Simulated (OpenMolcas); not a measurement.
**HNO2 (nitrous acid) at 6 levels**

We compute a comparison of 6 runs (HF/STO-3G, B2PLYP/STO-3G, B3LYP/STO-3G, M06-2X/STO-3G, r2SCAN/STO-3G, MP2/STO-3G) of HNO2 (nitrous acid). 

The calculation is run with OpenMolcas 26.06.

2 further runs of the same task are left out: 1 for a known fault of the program, 1 that didn't finish.

**Experimental background.**

Nitrous acid has planar trans and cis conformers, which need separate calculations. For the ideal gas at 0 K, a reference work gives formation enthalpies from the elements of $-17.37 \pm 0.32$ kcal/mol (trans) and $-16.85 \pm 0.32$ kcal/mol (cis) [1]. Another compilation gives $-78.66$ and $-76.57$ kJ/mol, respectively, for the gas [2]; these fit room temperature rather than 0 K, since the thermal shift makes the formation enthalpy more negative by roughly 6 kJ/mol. Both place trans lower, by $0.52$ kcal/mol [1] and $2.09$ kJ/mol [2]. Zero-point energy makes the 0 K formation enthalpies less negative than static reaction energies, by roughly 5 kcal/mol. The total dipole moment of the gas-phase cis conformer is compiled as $1.423$ D [4].

Infrared spectra were taken at 11 K in solid argon, on material sublimed from electron-irradiated ice and redeposited with the argon; both conformers were identified by comparison with literature band positions [3]. The trans lines include the O–H stretch at $3568.4$ cm$^{-1}$, the N=O stretch at $1688.1$ cm$^{-1}$ and, as the lower member of a close pair, the N–O–H bend at $1263.8$ cm$^{-1}$ [3]. For cis, the N=O stretch lies at $1632.8$ cm$^{-1}$ and the N–O stretch at $850.2$ cm$^{-1}$ [3]. These are anharmonic fundamentals of a molecule held in a matrix. A harmonic calculation should place the O–H stretch higher, by roughly 200 cm$^{-1}$, mostly through anharmonicity, with a smaller contribution from the lowering of this mode by argon.

Sources

[1] a printed reference work, on enthalpies of formation of small gas molecules
[2] a printed reference work, on thermochemical data and chemical exergy of inorganic compounds
[3] "VIZSLA -- Versatile Ice Zigzag Sublimation Setup for Laboratory Astrochemistry" (2021, arXiv:2107.00445)
[4] a printed reference work, on electric dipole moments of small molecules

The runs below aren't set against these values.

### Step 1. The system as given

The species is HNO2 (4 atoms), meant as a singlet with charge 0. As SMILES, `O=NO`. The O3–H4 distance was set to 1.936 Å, away from the relaxed value. At this shape a bond of the SMILES string is far longer than usual.

Bond lengths: O1–N2 1.181 Å, N2–O3 1.392 Å. Angles: O1–N2–O3 113.7°.

### Step 2. The energy at HF/STO-3G (run 1)

File test.inp:

```
* HNO2 Hartree-Fock
&GATEWAY
BasLib=$CurrDir
Coord
4
angstrom
O        0.454161       0.511796       2.319210
N        0.348771       0.054686       1.235180
O       -0.327809       0.882016       0.342540
H       -0.386730      -0.050180      -1.353230
Basis=STO-3G
Group=NoSym
&SEWARD
&SCF
Thresholds=1e-10 1e-07 1e-07 1e-05
PrOrbitals=1 1
```

The basis set STO-3G is read from a file made from the Basis Set Exchange's data (not shown).

Command:

```sh
$ export MOLCAS_MEM=1860
$ pymolcas test.inp > test.log
```

The log of the run:

```text
--- Start Module: gateway ---
[...]
--- Stop Module: gateway /rc=_RC_ALL_IS_WELL_ ---
--- Start Module: seward ---
[...]
      Basis functions           16
--- Stop Module: seward /rc=_RC_ALL_IS_WELL_ ---
--- Start Module: scf ---
[...]
       Convergence after  17 Iterations
[...]
::    Total SCF energy                               -201.6432419760
[...]
      Total spin, S                                     0.0000000000
[...]
      Total electronic charge=   24.000000
      Total            charge=   -0.000000
[...]
      Dipole Moment (debye):
      Origin of the operator (angstrom)=    0.1386    0.4895    1.2448
                   X= -3.2795E-01               Y= -3.5574E-01               Z= -1.6520E+00           Total=  1.7214E+00
      Quadrupole Moment (debye*angstrom):
[...]
--- Stop Module: scf /rc=_RC_ALL_IS_WELL_ ---
[...]
```

Run time: 1.6 s. Hardware: 1 thread of Arm Neoverse V1, shared host; peak memory 0.37 GiB.

### Step 3. The energy at B2PLYP/STO-3G (run 2)

File test.input:

```
>>> EXPORT MOLCAS_PRINT=2

&GATEWAY
  BasLib=$CurrDir
  Coord
  4
  angstrom
  O        0.454161       0.511796       2.319210
  N        0.348771       0.054686       1.235180
  O       -0.327809       0.882016       0.342540
  H       -0.386730      -0.050180      -1.353230
  Basis=STO-3G
  Group=NoSym

&SEWARD
  GridInput
  Grid=UltraFine
  End of Grid

&SCF
  KSDFT=B2PLYP_SCF
  Thresholds=1e-10 1e-07 1e-07 1e-05
  PrOrbitals=1 1

&MBPT2
  Frozen=3
```

The basis set STO-3G is read from a file made from the Basis Set Exchange's data (not shown).

Command:

```sh
$ export MOLCAS_MEM=1860
$ pymolcas test.input > test.log
```

The log of the run:

```text
--- Start Module: gateway ---
[...]
--- Stop Module: gateway /rc=_RC_ALL_IS_WELL_ ---
[...]
      Basis functions           16
[...]
--- Start Module: scf ---
[...]
       Convergence after  16 Iterations
[...]
::    Total KS-DFT energy                            -202.3395629785
[...]
      Total spin, S                                     0.0000000000
[...]
      Total electronic charge=   24.000000
      Total            charge=   -0.000000
[...]
      Dipole Moment (debye):
      Origin of the operator (angstrom)=    0.1386    0.4895    1.2448
                   X= -3.6105E-01               Y= -1.9462E-01               Z= -1.5013E+00           Total=  1.5563E+00
      Quadrupole Moment (debye*angstrom):
[...]
--- Stop Module: scf /rc=_RC_ALL_IS_WELL_ ---
[...]
--- Start Module: mbpt2 ---
[...]
 ###    WARNING: MP2 implementation intended for RHF references only         ###
 ###############################################################################
MBPT2 WARNING: Reference function according to RunFile:KS-DFT
I'll assume you know what you're doing and continue
WARNING!
Default frozen orbitals as non valence orbitals is overwritten by user input.
Default values:   3
[...]
       Reference weight ( Cref**2 )         =        0.70243
::    Total MBPT2 energy                             -202.7161864376
[...]
      Total MBPT2 calculations                           0.04      0.04
--- Stop Module: mbpt2 /rc=_RC_ALL_IS_WELL_ ---
[...]
```

Wall time 4.8 s (1 thread of Arm Neoverse V1, shared host); peak memory 0.37 GiB.

Runs 3 to 4 aren't shown in full; the table further down has their settings and results.

### Step 4. The energy at r2SCAN/STO-3G (run 5)

File test.input:

```
* HNO2 Kohn-Sham DFT

&gateway
 baslib=$CurrDir
 coord
 4
 angstrom
 O        0.454161       0.511796       2.319210
 N        0.348771       0.054686       1.235180
 O       -0.327809       0.882016       0.342540
 H       -0.386730      -0.050180      -1.353230
 basis=STO-3G
 group=NoSym

&seward
 gridinput
 Grid=UltraFine
 End of Grid

&scf
 ksdft=2
 1.0 MGGA_X_R2SCAN
 1.0 MGGA_C_R2SCAN
 thresholds=1e-10 1e-07 1e-07 1e-05
 prorbitals=1 1
```

The basis set STO-3G is read from a file made from the Basis Set Exchange's data (not shown).

Command:

```sh
$ export MOLCAS_MEM=1860
$ pymolcas test.input > test.log
```

The log of the run:

```text
--- Start Module: gateway ---
[...]
--- Stop Module: gateway /rc=_RC_ALL_IS_WELL_ ---
--- Start Module: seward ---
[...]
      Basis functions           16
--- Stop Module: seward /rc=_RC_ALL_IS_WELL_ ---
--- Start Module: scf ---
[...]
       Convergence after  35 Iterations
[...]
::    Total KS-DFT energy                            -202.6568066791
[...]
      Total spin, S                                     0.0000000000
[...]
      Total electronic charge=   24.000000
      Total            charge=   -0.000000
[...]
      Dipole Moment (debye):
      Origin of the operator (angstrom)=    0.1386    0.4895    1.2448
                   X= -3.7567E-01               Y= -6.3287E-02               Z= -1.3378E+00           Total=  1.3910E+00
      Quadrupole Moment (debye*angstrom):
[...]
--- Stop Module: scf /rc=_RC_ALL_IS_WELL_ ---
[...]
```

It took 9.9 s on 1 thread of Arm Neoverse V1, shared host; peak memory 0.37 GiB.

### Step 5. A single-point energy at MP2/STO-3G (run 6)

File test.input:

```
* HNO2 MP2

&GATEWAY
  BasLib=$CurrDir
  Coord
  4
  angstrom
  O        0.454161       0.511796       2.319210
  N        0.348771       0.054686       1.235180
  O       -0.327809       0.882016       0.342540
  H       -0.386730      -0.050180      -1.353230
  Basis=STO-3G
  Group=NoSym

&SEWARD

&SCF
  Thresholds=1e-10 1e-07 1e-07 1e-05
  PrOrbitals=1 1

&MBPT2
  Frozen=3
```

The basis set STO-3G is read from a file made from the Basis Set Exchange's data (not shown).

Command:

```sh
$ export MOLCAS_MEM=1860
$ pymolcas test.input > test.log
```

The log of the run:

```text
--- Start Module: gateway ---
[...]
--- Stop Module: gateway /rc=_RC_ALL_IS_WELL_ ---
[...]
      Basis functions           16
[...]
--- Start Module: scf ---
[...]
       Convergence after  17 Iterations
[...]
::    Total SCF energy                               -201.6432419760
[...]
      Total spin, S                                     0.0000000000
[...]
      Total electronic charge=   24.000000
      Total            charge=   -0.000000
[...]
      Dipole Moment (debye):
      Origin of the operator (angstrom)=    0.1386    0.4895    1.2448
                   X= -3.2795E-01               Y= -3.5574E-01               Z= -1.6520E+00           Total=  1.7214E+00
      Quadrupole Moment (debye*angstrom):
[...]
--- Stop Module: scf /rc=_RC_ALL_IS_WELL_ ---
--- Start Module: mbpt2 ---
[...]
WARNING!
Default frozen orbitals as non valence orbitals is overwritten by user input.
Default values:   3
[...]
       Reference weight ( Cref**2 )         =        0.84384
::    Total MBPT2 energy                             -201.8921672970
[...]
      Total MBPT2 calculations                           0.03      0.04
--- Stop Module: mbpt2 /rc=_RC_ALL_IS_WELL_ ---
[...]
```

Wall time 1.8 s (1 thread of Arm Neoverse V1, shared host); peak memory 0.37 GiB.

### Step 6. The series

| run | level | frozen core orbitals | integration grid | energy (Eh) | dipole moment (D) of the reference | HOMO energy (eV) | LUMO energy (eV) | wall time |
| --- | --- | --- | --- | --- | --- | --- | --- | --- |
| 1 | HF/STO-3G | – | – | -201.643242 | 1.72 | -8.16 | 2.37 | 1.6 s |
| 2 | B2PLYP/STO-3G | 3 | UltraFine | -202.441251 | 1.56 | -5.80 | -0.26 | 4.8 s |
| 3 | B3LYP/STO-3G | – | UltraFine | -202.694428 | 1.42 | -3.89 | -2.01 | 5.7 s |
| 4 | M06-2X/STO-3G | – | UltraFine | -202.670588 | 1.60 | -5.70 | -0.52 | 5.4 s |
| 5 | r2SCAN/STO-3G | – | UltraFine | -202.656807 | 1.39 | -2.80 | -2.75 | 9.9 s |
| 6 | MP2/STO-3G | 3 | – | -201.892167 | 1.72 | -8.16 | 2.37 | 1.8 s |

### Step 7. Outcome

| quantity | value |
| --- | --- |
| run 6: total energy | -201.89217 Eh |
| run 6: dipole moment (mean-field density) | 1.72 D |
| run 6: HOMO energy (Hartree–Fock orbitals) | -8.16 eV |
| run 6: LUMO energy (Hartree–Fock orbitals) | 2.37 eV |
| run 6: HOMO–LUMO gap (Hartree–Fock orbitals) | 10.53 eV |
| run 6: correlation energy (3 core orbitals frozen) | -248.9 mEh |

**Reading.** Over runs 1, 2, 3, 4, 5 the dipole moment (its size) runs from 1.39 D (r2SCAN/STO-3G) to 1.72 D (HF/STO-3G). Over runs 1, 2, 3, 4, 5 the HOMO–LUMO gap runs from 0.06 eV (r2SCAN/STO-3G) to 10.53 eV (HF/STO-3G). Exact exchange widens orbital gaps. For B2PLYP the log adds the whole second-order term; the table takes 0.27 of it, as the functional is defined. Totals of different functionals can't be ranked against each other. In runs 1, 2, 3, 4, 5, 6 the basis is minimal, so the values are rough. In runs 1, 2, 3, 4, 5, 6 a closed-shell determinant meets a far-stretched bond, which it describes badly. All runs together took 29 s, the longest 9.9 s.
